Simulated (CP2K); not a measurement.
# CH4S (methanethiol), step by step

Wanted: a series of 8 runs (SVWN5/DZVP-MOLOPT-SR-GTH, USVWN5/DZVP-MOLOPT-SR-GTH) of CH4S. The setting varied is the cutoff. 

The results are computed with CP2K 2026.2.

8 further runs of the same task are left out: 8 set aside as unsound or not needed.

**What is known from experiment.**

The best-established values are the rotational constants of the main isotopologue, CH₃³²SH, from a global fit to the torsional states vₜ = 0, 1 and 2: A = 3.4279249 ± 0.0000017, B = 0.4320294 ± 0.0000032 and C = 0.4132203 ± 0.0000021 cm⁻¹ [1]. The work includes millimetre and submillimetre spectra of the gas, taken at room temperature and 20–40 µbar [1]. The constants belong to the rho-axis system, so calculated principal-axis values of A and B must be transformed before comparison; C is unaffected by that rotation.

The same fit gives the threefold term of the methyl torsional barrier as V₃ = 441.69136 ± 0.00024 cm⁻¹, and an earlier fit printed beside it is lower by about 0.25 cm⁻¹ [1]. A compiled value is 443.029 ± 0.07 cm⁻¹ [2]. These differences exceed the fitting errors, perhaps because V₃ depends on the other terms in the torsional model.

Reference works give a first ionisation potential of 9.440 ± 0.005 eV [3], a proton affinity of 773.4 kJ/mol [6] and a total dipole moment of 1.52 D [7]. The standard enthalpy of formation of the gas is listed as −22.34 [4] and −22.3 kJ/mol [5], which agree within rounding. Relative to a static calculation, zero-point motion lowers the proton affinity by roughly 20 kJ/mol and normally leaves B and C slightly below their equilibrium values.

The compiled bond lengths are old microwave results: C–S 1.8170 ± 0.0002 Å and S–H 1.3298 ± 0.004 Å [9]. The narrow C–S uncertainty does not cover the difference between effective and equilibrium structures. The C–H length of 1.1045 ± 0.002 Å [9] is doubtful, being longer than is usual for a methyl C–H bond. Also doubtful for the free molecule is the methyl proton shift of 2.00 ppm [8], since such shifts are commonly tabulated for solutions.

Sources

[1] "Rotational spectroscopy of methyl mercaptan CH$_3$$^{32}$SH at millimeter and submillimeter wavelengths" (2019, arXiv:1908.07790)
[2] a printed reference work, on internal rotation barriers of small gas-phase molecules
[3] a printed reference work, on ionization potentials of molecular species
[4] a printed reference work, on thermodynamic data of sulfur compounds
[5] a printed reference work, on standard thermodynamic properties of carbon compounds
[6] a printed reference work, on gas-phase proton affinities of small molecules
[7] a printed reference work, on selected electric dipole moments of small molecules
[8] a printed reference work, on organic acidities, proton shifts and infrared bands
[9] a printed reference work, on bond lengths and angles of small carbon compounds

The runs below aren't set against these values.

**1. The structure to begin with**

CH4S: 6 atoms, total charge 0, spin state singlet. As SMILES, `CS`. The shape is that of a PBE0-D4/def2-TZVP optimisation.

Bond lengths: C1–S2 1.806 Å, C1–H3 1.089 Å, C1–H4 1.090 Å, C1–H5 1.089 Å, S2–H6 1.342 Å. Angles: C1–S2–H6 97.1°, S2–C1–H3 111.5°, S2–C1–H4 106.2°, S2–C1–H5 111.5°, H3–C1–H4 108.6°, H3–C1–H5 110.3°, H4–C1–H5 108.6°.

**2. Energy and gradient at SVWN5/DZVP-MOLOPT-SR-GTH (core potential) (run 1)**

The input, molecule.xyz:

```xyz
6

C     -0.144730    -0.282510    -0.375110
S      0.565000     0.041950     1.253720
H     -1.183620     0.040360    -0.430010
H     -0.109440    -1.363350    -0.511920
H      0.439040     0.186520    -1.166170
H      0.433740     1.377050     1.229490
```

The input, qs.inp:

```
&GLOBAL
  PROJECT_NAME qs
  RUN_TYPE ENERGY_FORCE
  PRINT_LEVEL MEDIUM
&END GLOBAL
&FORCE_EVAL
  METHOD Quickstep
  &DFT
    BASIS_SET_FILE_NAME BASIS_MOLOPT
    POTENTIAL_FILE_NAME GTH_POTENTIALS
    CHARGE 0
    MULTIPLICITY 1
    &QS
      METHOD GPW
      EPS_DEFAULT 1.0E-10
    &END QS
    &MGRID
      CUTOFF 350
      REL_CUTOFF 50
      NGRIDS 4
    &END MGRID
    &POISSON
      PERIODIC NONE
      POISSON_SOLVER MULTIPOLE
    &END POISSON
    &SCF
      SCF_GUESS ATOMIC
      EPS_SCF 1.0E-06
      MAX_SCF 30
      &OT ON
        MINIMIZER DIIS
        PRECONDITIONER FULL_ALL
      &END OT
      &OUTER_SCF
        EPS_SCF 1.0E-06
        MAX_SCF 10
      &END OUTER_SCF
    &END SCF
    &XC
      &XC_FUNCTIONAL
        &LDA_X
        &END LDA_X
        &LDA_C_VWN
        &END LDA_C_VWN
      &END XC_FUNCTIONAL
    &END XC
    &PRINT
      &MOMENTS
        PERIODIC F
        REFERENCE COM
        MAX_MOMENT 1
      &END MOMENTS
      &MO_CUBES
        NLUMO 3
        NHOMO -1
        WRITE_CUBE F
      &END MO_CUBES
      &HIRSHFELD OFF
      &END HIRSHFELD
    &END PRINT
  &END DFT
  &SUBSYS
    &CELL
      ABC [angstrom] 8.7 9.7 9.4
      PERIODIC NONE
    &END CELL
    &TOPOLOGY
      COORD_FILE_NAME molecule.xyz
      COORD_FILE_FORMAT XYZ
      &CENTER_COORDINATES
      &END CENTER_COORDINATES
    &END TOPOLOGY
    &KIND C
      BASIS_SET DZVP-MOLOPT-SR-GTH-q4
      POTENTIAL GTH-PADE-q4
    &END KIND
    &KIND S
      BASIS_SET DZVP-MOLOPT-SR-GTH-q6
      POTENTIAL GTH-PADE-q6
    &END KIND
    &KIND H
      BASIS_SET DZVP-MOLOPT-SR-GTH-q1
      POTENTIAL GTH-PADE-q1
    &END KIND
  &END SUBSYS
  &PRINT
    &FORCES ON
    &END FORCES
  &END PRINT
&END FORCE_EVAL
```

Command:

```
$ OMP_NUM_THREADS=2 cp2k.psmp qs.inp > qs.out
```

What it wrote:

```text
CP2K| version string:                                       CP2K version 2026.2
[...]
 GLOBAL| Method name                                                        CP2K
[...]
 GLOBAL| Run type                                                   ENERGY_FORCE
[...]
 DFT| Spin restricted Kohn-Sham (RKS) calculation                            RKS
 DFT| Multiplicity                                                             1
[...]
 DFT| Charge                                                                   0
[...]
 FUNCTIONAL| LDA_X:
[...]
 FUNCTIONAL| LDA_C_VWN:
[...]
 QS| Method:                                                                 GPW
[...]
 QS| Density cutoff [a.u.]:                                                175.0
[...]
 QS| Relative density cutoff [a.u.]:                                        25.0
[...]
                             - Atoms:                                          6
[...]
                             - Spherical basis functions:                     46
[...]
 Number of electrons:                                                         14
[...]
     1 OT DIIS     0.15E+00    0.2     0.21771318       -16.4878102188 -1.65E+01
[...]
    29 OT DIIS     0.15E+00    0.2     0.00000076       -18.2386850135 -4.97E-11
  *** SCF run converged in    29 steps ***
[...]
  Overlap energy of the core charge distribution:               0.00000189806388
  Self energy of the core charge distribution:                -42.76044791345179
  Core Hamiltonian energy:                                     11.50459598263267
  Hartree energy:                                              18.32522213095752
  Exchange-correlation energy:                                 -5.30805711166678
  Total energy:                                               -18.23868501346449
[...]
                     Mulliken Population Analysis
 #  Atom  Element  Kind  Atomic population                           Net charge
       1     C        1          4.394510                             -0.394510
       2     S        2          6.028523                             -0.028523
       3     H        3          0.885526                              0.114474
       4     H        3          0.881537                              0.118463
       5     H        3          0.885943                              0.114057
       6     H        3          0.923962                              0.076038
 # Total charge                             14.000000                  0.000000
[...]
  Dipole moment [Debye]
    X= -0.5667280E+00 Y=  0.5193855E+00 Z= -0.1128285E+01  Total=      1.3652724
[...]
 HOMO - LUMO gap [eV] :    5.693860
[...]
 ENERGY| Total FORCE_EVAL ( QS ) energy [hartree]            -18.238685013484911
 FORCES| Atomic forces [hartree/bohr]
 FORCES|   Atom     x               y               z               |f|
 FORCES|      1  2.24010665E-03  2.95598660E-03  5.43922174E-03   6.58339333E-03
 FORCES|      2  2.64990538E-04 -3.02689850E-03 -1.56436744E-04   3.04250012E-03
 FORCES|      3 -3.85032548E-03  6.97380853E-04 -6.25023997E-04   3.96257509E-03
 FORCES|      4 -2.27338026E-05 -4.08039614E-03 -8.72928466E-04   4.17278727E-03
 FORCES|      5  1.87959588E-03  1.19477999E-03 -3.24122041E-03   3.93266953E-03
 FORCES|      6 -4.80521992E-04  2.23413894E-03 -5.75514140E-04   2.35658539E-03
 FORCES| Sum     3.11117928E-05 -2.50082663E-05 -3.19020205E-05
 FORCES| Total atomic force                                       5.10988840E-05
[...]
```

Run time: 7.2 s. Hardware: 2 threads of Arm Neoverse V2, shared host; peak memory 0.57 GiB.

**3. The doublet cation: energy and gradient at USVWN5/DZVP-MOLOPT-SR-GTH (core potential) (run 2)**

molecule.xyz is that of step 2.

The input, gas.inp:

```
&FORCE_EVAL
  METHOD QS
  &DFT
    BASIS_SET_FILE_NAME BASIS_MOLOPT
    POTENTIAL_FILE_NAME GTH_POTENTIALS
    CHARGE 1
    MULTIPLICITY 2
    UNRESTRICTED_KOHN_SHAM T
    &QS
      METHOD GPW
      EPS_DEFAULT 1.0E-10
    &END QS
    &MGRID
      CUTOFF 350
      REL_CUTOFF 50
      NGRIDS 4
    &END MGRID
    &POISSON
      PERIODIC NONE
      POISSON_SOLVER MULTIPOLE
    &END POISSON
    &SCF
      SCF_GUESS ATOMIC
      EPS_SCF 1.0E-06
      MAX_SCF 30
      &OT ON
        MINIMIZER CG
        PRECONDITIONER FULL_ALL
      &END OT
      &OUTER_SCF
        EPS_SCF 1.0E-06
        MAX_SCF 5
      &END OUTER_SCF
    &END SCF
    &XC
      &XC_FUNCTIONAL
        &LDA_X
        &END LDA_X
        &LDA_C_VWN
        &END LDA_C_VWN
      &END XC_FUNCTIONAL
    &END XC
    &PRINT
      &MOMENTS
        PERIODIC F
        REFERENCE COM
        MAX_MOMENT 1
      &END MOMENTS
      &MO_CUBES
        NLUMO 1
        NHOMO -1
        WRITE_CUBE F
      &END MO_CUBES
      &HIRSHFELD OFF
      &END HIRSHFELD
    &END PRINT
  &END DFT
  &SUBSYS
    &CELL
      ABC [angstrom] 8.7 9.7 9.4
      PERIODIC NONE
    &END CELL
    &TOPOLOGY
      COORD_FILE_NAME molecule.xyz
      COORD_FILE_FORMAT XYZ
      &CENTER_COORDINATES
      &END CENTER_COORDINATES
    &END TOPOLOGY
    &KIND C
      BASIS_SET DZVP-MOLOPT-SR-GTH-q4
      POTENTIAL GTH-PADE-q4
    &END KIND
    &KIND S
      BASIS_SET DZVP-MOLOPT-SR-GTH-q6
      POTENTIAL GTH-PADE-q6
    &END KIND
    &KIND H
      BASIS_SET DZVP-MOLOPT-SR-GTH-q1
      POTENTIAL GTH-PADE-q1
    &END KIND
  &END SUBSYS
  &PRINT
    &FORCES ON
    &END FORCES
  &END PRINT
&END FORCE_EVAL

&GLOBAL
  PROJECT gas
  RUN_TYPE ENERGY_FORCE
  PRINT_LEVEL MEDIUM
&END GLOBAL
```

Command:

```
$ OMP_NUM_THREADS=2 cp2k.psmp gas.inp > gas.out
```

What it wrote (excerpt; [...] marks lines left out):

```text
CP2K| version string:                                       CP2K version 2026.2
[...]
 GLOBAL| Method name                                                        CP2K
[...]
 GLOBAL| Run type                                                   ENERGY_FORCE
[...]
 DFT| Spin unrestricted (spin-polarized) Kohn-Sham calculation               UKS
 DFT| Multiplicity                                                             2
[...]
 DFT| Charge                                                                   1
[...]
 FUNCTIONAL| LDA_X:
[...]
 FUNCTIONAL| LDA_C_VWN:
[...]
 QS| Method:                                                                 GPW
[...]
 QS| Density cutoff [a.u.]:                                                175.0
[...]
 QS| Relative density cutoff [a.u.]:                                        25.0
[...]
                             - Atoms:                                          6
[...]
                             - Spherical basis functions:                     46
[...]
 Number of electrons:                                                          7
[...]
     1 OT CG       0.15E+00    0.3     0.13185043       -16.3324204935 -1.63E+01
[...]
    26 OT CG       0.21E+00    0.4     0.00000098       -17.8973090224 -2.16E-10
  *** SCF run converged in    26 steps ***
[...]
  Overlap energy of the core charge distribution:               0.00000189806388
  Self energy of the core charge distribution:                -42.76044791345179
  Core Hamiltonian energy:                                     11.13582331465675
  Hartree energy:                                              18.71175632242923
  Exchange-correlation energy:                                 -4.98444264410650
  Total energy:                                               -17.89730902240842
[...]
                     Mulliken Population Analysis
 #  Atom  Element  Kind  Atomic population (alpha,beta) Net charge  Spin moment
       1     C        1         2.146645     2.117235    -0.263880     0.029410
       2     S        2         3.137978     2.238057     0.623966     0.899921
       3     H        3         0.438891     0.397796     0.163313     0.041094
       4     H        3         0.419210     0.422092     0.158699    -0.002882
[...]
  Dipole moment [Debye]
    X= -0.5504862E+00 Y=  0.1004674E+01 Z= -0.1003472E+01  Total=      1.5229444
[...]
 HOMO - LUMO gap [eV] :    2.373200
[...]
 ENERGY| Total FORCE_EVAL ( QS ) energy [hartree]            -17.897309022473131
[...]
```

Run time: 17 s. Hardware: 2 threads of Arm Neoverse V2, shared host; peak memory 0.62 GiB.

Runs 3 to 4 aren't shown in full; the table further down has their settings and results.

(Continued in part 2 of 2.)
